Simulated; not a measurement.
# Tungsten hexafluoride (WF₆): a spread of methods and bases, part 2 of 2

Gaussian basis; the settings change from run to run. Earlier steps stand in the parts before.

**6. CAM-B3LYP/x2c-TZVPPall**

Set apart from the defaults: D3(BJ) with three-body dispersion, high accuracy.

File in.yaml:

```yaml
crystal:
  periodic: [false, false, false]
  atoms:
    - {symbol: F, position_ang: [-1.097977, -0.082153, -1.466646]}
    - {symbol: W, position_ang: [0.008757, -0.009726, -0.006527]}
    - {symbol: F, position_ang: [-1.397885, -0.455710, 1.081824]}
    - {symbol: F, position_ang: [0.406752, -1.786934, -0.219158]}
    - {symbol: F, position_ang: [1.415193, 0.435452, -1.095473]}
    - {symbol: F, position_ang: [-0.389369, 1.767346, 0.206990]}
    - {symbol: F, position_ang: [1.115829, 0.063624, 1.453290]}
basis:
  gaussian: {orbitals: x2c-TZVPPall}
hamiltonian: {xc: {name: CAM-B3LYP}, dispersion: d3bjatm}
accuracy: high
output: {forces: true}
```

Started as:

```bash
$ dft run in.yaml --threads 2 --pin off --events-out ev --progress --plain --max-ram 32768MiB --backend cuda --devices 0, --max-vram 18GiB
```

Log:

```text
Functional definition: CAM-B3LYP
  name "CAM-B3LYP"
  cite "Yanai, Tew & Handy, Chem. Phys. Lett. 393, 51 (2004) doi:10.1016/j.cplett.2004.06.011"
  cite "Iikura, Tsuneda, Yanai & Hirao, J. Chem. Phys. 115, 3540 (2001) doi:10.1063/1.1383587"
  cite "Becke, Phys. Rev. A 38, 3098 (1988) doi:10.1103/PhysRevA.38.3098"
  cite "Lee, Yang & Parr, Phys. Rev. B 37, 785 (1988) doi:10.1103/PhysRevB.37.785"
  cite "Vosko, Wilk & Nusair, Can. J. Phys. 58, 1200 (1980) doi:10.1139/p80-159"
  parameter alpha = 0.19
  parameter beta = 0.46
  parameter omega = 0.33/bohr
  parameter ac = 0.81
  # Exact exchange under (alpha + beta erf(omega r))/r, Becke's under what is left of 1/r.
  exchange = (1 - alpha - beta)*b88_x + beta*b88_x_sr(omega) + alpha*exact_x + beta*exact_x_lr(omega)
  correlation = (1 - ac)*vwn5_c + ac*lyp_c
4753 factors; integrals over basis functions are off by at most 5.3e-8 eV
499 factors; integrals over basis functions are off by at most 1.9e-8 eV
mean field evaluation 1: about -455682.6515 eV, gradient 1.0e2 eV
mean field evaluation 2: about -455609.7219 eV, gradient 2.7e2 eV
mean field evaluation 4: about -455697.8281 eV, gradient 6.6e0 eV
mean field evaluation 8: about -455697.9979 eV, gradient 1.6e-1 eV
mean field evaluation 16: about -455697.9979 eV, gradient 9.6e-5 eV
mean field -455697.99792366 eV, -16746.5925404976 hartree, gradient 6.8e-8 eV, S^2 0.000000; 0 other end points of the search recorded, 0 dependent functions left out
the calculation of the forces begins
reference -455697.99794609 eV, -16746.5925413219 hartree; 64, 64 occupied and 219, 219 virtual orbitals, 4753 factors
Total energy: -455698.10936283 eV, -16746.5966358113 hartree
Relativity: scalar
Atom 0 at    -1.097977    -0.082153    -1.466646 Å, force     0.087906     0.005226     0.116461 eV/Å
Atom 1 at     0.008757    -0.009726    -0.006527 Å, force    -0.000003    -0.000062    -0.000013 eV/Å
Atom 2 at    -1.397885    -0.455710     1.081824 Å, force     0.112102     0.036012    -0.086315 eV/Å
Atom 3 at     0.406752    -1.786934    -0.219158 Å, force    -0.031648     0.141824     0.016429 eV/Å
Atom 4 at     1.415193     0.435452    -1.095473 Å, force    -0.111825    -0.034972     0.087063 eV/Å
Atom 5 at    -0.389369     1.767346     0.206990 Å, force     0.031817    -0.141657    -0.017537 eV/Å
Atom 6 at     1.115829     0.063624     1.453290 Å, force    -0.088348    -0.006373    -0.116088 eV/Å
Dipole moment:    -0.000000     0.000007     0.000003 e Å
```

Wall time 73 s (1 × H100 (card shared with other runs) with 2 threads of AMD EPYC 7R13, shared host); peak host memory 1.4 GiB.

Largest force 0.146 eV/Å, dipole 0.00 D.

**7. RPA/def2-SVP**

This run has finite nuclei, a point charge of -1.00 e beside it, relativity set to scalar.

in.yaml: that of step 6 with these lines changed.

```diff
@@ -11,5 +11,4 @@
 basis:
-  gaussian: {orbitals: x2c-TZVPPall}
-hamiltonian: {xc: {name: CAM-B3LYP}, dispersion: d3bjatm}
-accuracy: high
-output: {forces: true}
+  gaussian: {orbitals: def2-SVP, nuclear_model: gaussian, point_charges: [{charge: -1.00, position_ang: [5.174, -0.974, 0.372]}]}
+hamiltonian: {xc: {name: PBE}, pseudopotentials: {relativity: scalar}}
+correlation: {method: rpa}
```

Started as:

```bash
$ dft run in.yaml --threads 2 --pin off --events-out ev --progress --plain --max-ram 32768MiB --backend cpu
```

Log:

```text
Functional definition: PBE
  name "PBE"
  cite "Perdew, Burke & Ernzerhof, Phys. Rev. Lett. 77, 3865 (1996) doi:10.1103/PhysRevLett.77.3865"
  parent pbe
  parameter kappa = 0.804
  parameter beta = 0.06672455060314922
  exchange = pbe_x(kappa = kappa, mu = beta*pi^2/3)
  correlation = pbe_c(beta = beta)
1073 factors; integrals over basis functions are off by at most 6.3e-4 eV
mean field evaluation 1: about -18109.4118 eV, gradient 8.6e1 eV
mean field evaluation 2: about -18109.4228 eV, gradient 8.6e1 eV
mean field evaluation 4: about -18121.0716 eV, gradient 2.0e1 eV
mean field evaluation 8: about -18121.7707 eV, gradient 8.8e-1 eV
mean field evaluation 16: about -18121.7691 eV, gradient 5.6e-4 eV
mean field evaluation 32: about -18068.1308 eV, gradient 9.5e1 eV
mean field -18121.76912879 eV, -665.9627321067 hartree, gradient 8.3e-6 eV, S^2 0.000000; 0 other end points of the search recorded, 0 dependent functions left out
6 core orbitals not correlated: weight in the atoms' cores, before any rotation towards them, 1.000 or more for the frozen orbitals, at most 0.000 for the correlated occupied ones
reference -18043.48341733 eV, -663.0857852746 hartree; 28, 28 occupied and 82, 82 virtual orbitals, 1073 factors
Total energy: -18101.54312905 eV, -665.2194403258 hartree
Relativity: scalar
```

It took 4.4 s on 2 threads of AMD EPYC 7R13, shared host; peak memory 0.29 GiB.

**8. r2SCAN0/x2c-TZVPPall**

Options: D3(BJ) with three-body dispersion, the search for lower states set to light.

in.yaml: that of step 7 with these lines changed.

```diff
@@ -11,4 +11,5 @@
 basis:
-  gaussian: {orbitals: def2-SVP, nuclear_model: gaussian, point_charges: [{charge: -1.00, position_ang: [5.174, -0.974, 0.372]}]}
-hamiltonian: {xc: {name: PBE}, pseudopotentials: {relativity: scalar}}
-correlation: {method: rpa}
+  gaussian: {orbitals: x2c-TZVPPall}
+hamiltonian: {xc: {name: r2SCAN0}, dispersion: d3bjatm}
+scf: {lower_state_search: light}
+output: {forces: true}
```

Started as:

```bash
$ dft run in.yaml --threads 2 --pin off --events-out ev --progress --plain --max-ram 32768MiB --backend cuda --devices 0, --max-vram 18GiB
```

Log:

```text
Functional definition: r2SCAN0
  name "r2SCAN0"
  cite "Bursch, Neugebauer, Ehlert & Grimme, J. Chem. Phys. 156, 134105 (2022) doi:10.1063/5.0086040"
  cite "Furness, Kaplan, Ning, Perdew & Sun, J. Phys. Chem. Lett. 11, 8208 (2020) doi:10.1021/acs.jpclett.0c02405"
  cite "Furness, Kaplan, Ning, Perdew & Sun, J. Phys. Chem. Lett. 11, 9248 (2020) doi:10.1021/acs.jpclett.0c03077"
  parent r2scan
  parameter a = 0.25
  parameter k0 = 0.174
  parameter k1 = 0.065
  parameter a1 = 4.9479
  exchange = (1 - a)*r2scan_x(k0 = k0, k1 = k1, a1 = a1) + a*exact_x
  correlation = r2scan_c
1900 factors; their error is unknown
mean field evaluation 1: about -455649.3593 eV, gradient 9.8e1 eV
mean field evaluation 2: about -455556.4791 eV, gradient 2.9e2 eV
mean field evaluation 4: about -455662.4247 eV, gradient 6.8e0 eV
mean field evaluation 8: about -455662.4610 eV, gradient 1.8e-1 eV
mean field evaluation 16: about -455663.1030 eV, gradient 4.5e-4 eV
mean field -455663.10299103 eV, -16745.3101753758 hartree, gradient 1.2e-5 eV, S^2 0.000000; 0 other end points of the search recorded, 0 dependent functions left out
the calculation of the forces begins
reference -455663.10301443 eV, -16745.3101762359 hartree; 64, 64 occupied and 219, 219 virtual orbitals, 1900 factors
Total energy: -455663.14352119 eV, -16745.3116648319 hartree
Relativity: scalar
Atom 0 at    -1.097977    -0.082153    -1.466646 Å, force     0.345982     0.022138     0.456923 eV/Å
Atom 1 at     0.008757    -0.009726    -0.006527 Å, force    -0.000003    -0.000064    -0.000016 eV/Å
Atom 2 at    -1.397885    -0.455710     1.081824 Å, force     0.440097     0.139986    -0.340111 eV/Å
Atom 3 at     0.406752    -1.786934    -0.219158 Å, force    -0.124454     0.556223     0.066032 eV/Å
Atom 4 at     1.415193     0.435452    -1.095473 Å, force    -0.439783    -0.138799     0.340968 eV/Å
Atom 5 at    -0.389369     1.767346     0.206990 Å, force     0.124647    -0.556031    -0.067302 eV/Å
Atom 6 at     1.115829     0.063624     1.453290 Å, force    -0.346486    -0.023454    -0.456494 eV/Å
Dipole moment:    -0.000000     0.000007     0.000003 e Å
```

Run time: 36 s. Hardware: 1 × H100 (card shared with other runs) with 2 threads of AMD EPYC 7R13, shared host; peak host memory 1.1 GiB.

Largest force 0.574 eV/Å, dipole 0.00 D.

**9. RPA/x2c-TZVPPall**

Set apart from the defaults: the search for lower states set to off.

in.yaml: that of step 8 with these lines changed.

```diff
@@ -12,4 +12,4 @@
   gaussian: {orbitals: x2c-TZVPPall}
-hamiltonian: {xc: {name: r2SCAN0}, dispersion: d3bjatm}
-scf: {lower_state_search: light}
-output: {forces: true}
+hamiltonian: {xc: {name: HF}}
+correlation: {method: rpa}
+scf: {lower_state_search: off}
```

Same command.

Log:

```text
Functional definition: HF
  name "HF"
  cite "Fock, Z. Phys. 61, 126 (1930) doi:10.1007/BF01340294"
  parent pbe
  exchange = exact_x
  correlation = 0
these checks for a lower state are left out or cut short: stability, starts, cluster_reference, orbital_swaps, neighbouring_geometries, increment
2068 factors; integrals over basis functions are off by at most 9.7e-4 eV
mean field evaluation 1: about -455450.5480 eV, gradient 8.6e1 eV
mean field evaluation 2: about -455450.6555 eV, gradient 8.7e1 eV
mean field evaluation 4: about -455461.6739 eV, gradient 6.4e0 eV
mean field evaluation 8: about -455461.7334 eV, gradient 7.1e-1 eV
mean field -455461.73441208 eV, -16737.9100165923 hartree, gradient 2.2e-6 eV, S^2 0.000000; 0 other end points of the search recorded, 0 dependent functions left out
29 core orbitals not correlated: weight in the atoms' cores, before any rotation towards them, 1.000 or more for the frozen orbitals, at most 0.000 for the correlated occupied ones
reference -455461.73441208 eV, -16737.9100165923 hartree; 35, 35 occupied and 219, 219 virtual orbitals, 2068 factors
Total energy: -455525.45094531 eV, -16740.2515559996 hartree
Relativity: scalar
Checks for a lower state left out: stability, starts, cluster_reference, orbital_swaps, neighbouring_geometries, increment
```

Wall time 35 s (1 × H100 (card shared with other runs) with 2 threads of AMD EPYC 7R13, shared host); peak host memory 1.4 GiB.

**10. All runs side by side**

| level | charge | multiplicity | geometry | functions | energy (eV) | time |
| --- | --- | --- | --- | --- | --- | --- |
| B97/def2-TZVPP | 0 | 1 | relaxed | 242 | -18150.727 | 37 s |
| B97M-V/ANO-RCC-VTZP | 0 | 1 | shaken, point charge | 284 | -455584.757 | 21 s |
| wPBEh/def2-TZVPP | 0 | 1 | relaxed | 242 | -18128.413 | 21 s |
| B3LYP/def2-TZVPP | -1 | 2 | relaxed | 242 | -18145.424 | 4.2 min |
| CAM-B3LYP/x2c-TZVPPall | 0 | 1 | relaxed | 283 | -455698.109 | 73 s |
| RPA/def2-SVP | 0 | 1 | relaxed, point charge | 116 | -18101.543 | 4.4 s |
| r2SCAN0/x2c-TZVPPall | 0 | 1 | relaxed | 283 | -455663.144 | 36 s |
| RPA/x2c-TZVPPall | 0 | 1 | relaxed | 283 | -455525.451 | 35 s |

**11. Summary of results**

What follows sums up all 2 parts.

| quantity | value |
| --- | --- |
| runs | 8 |
| quickest | RPA/def2-SVP, 4.4 s |
| slowest | B3LYP/def2-TZVPP, 4.2 min |
| spread of total energies, same state and geometry | 437569.7 eV |
| dipole, same state and geometry | 0.00 to 0.00 D |

**Reading.** B3LYP/def2-TZVPP took 58 times as long as RPA/def2-SVP. The jobs differ in tasks and options as well as level. Total energies at one charge and spin differ by 437570 eV between levels, so only differences within one level mean anything. Some of these runs are scalar-relativistic and others not, which shifts the totals of all-electron atoms past neon by eV; core potentials, where a basis has them, take the core out of the total altogether. At the PBE0-D4/def2-TZVP geometry and in the same state, runs without warnings or point charges leave forces up to 0.65 eV/Å (B97/def2-TZVPP).
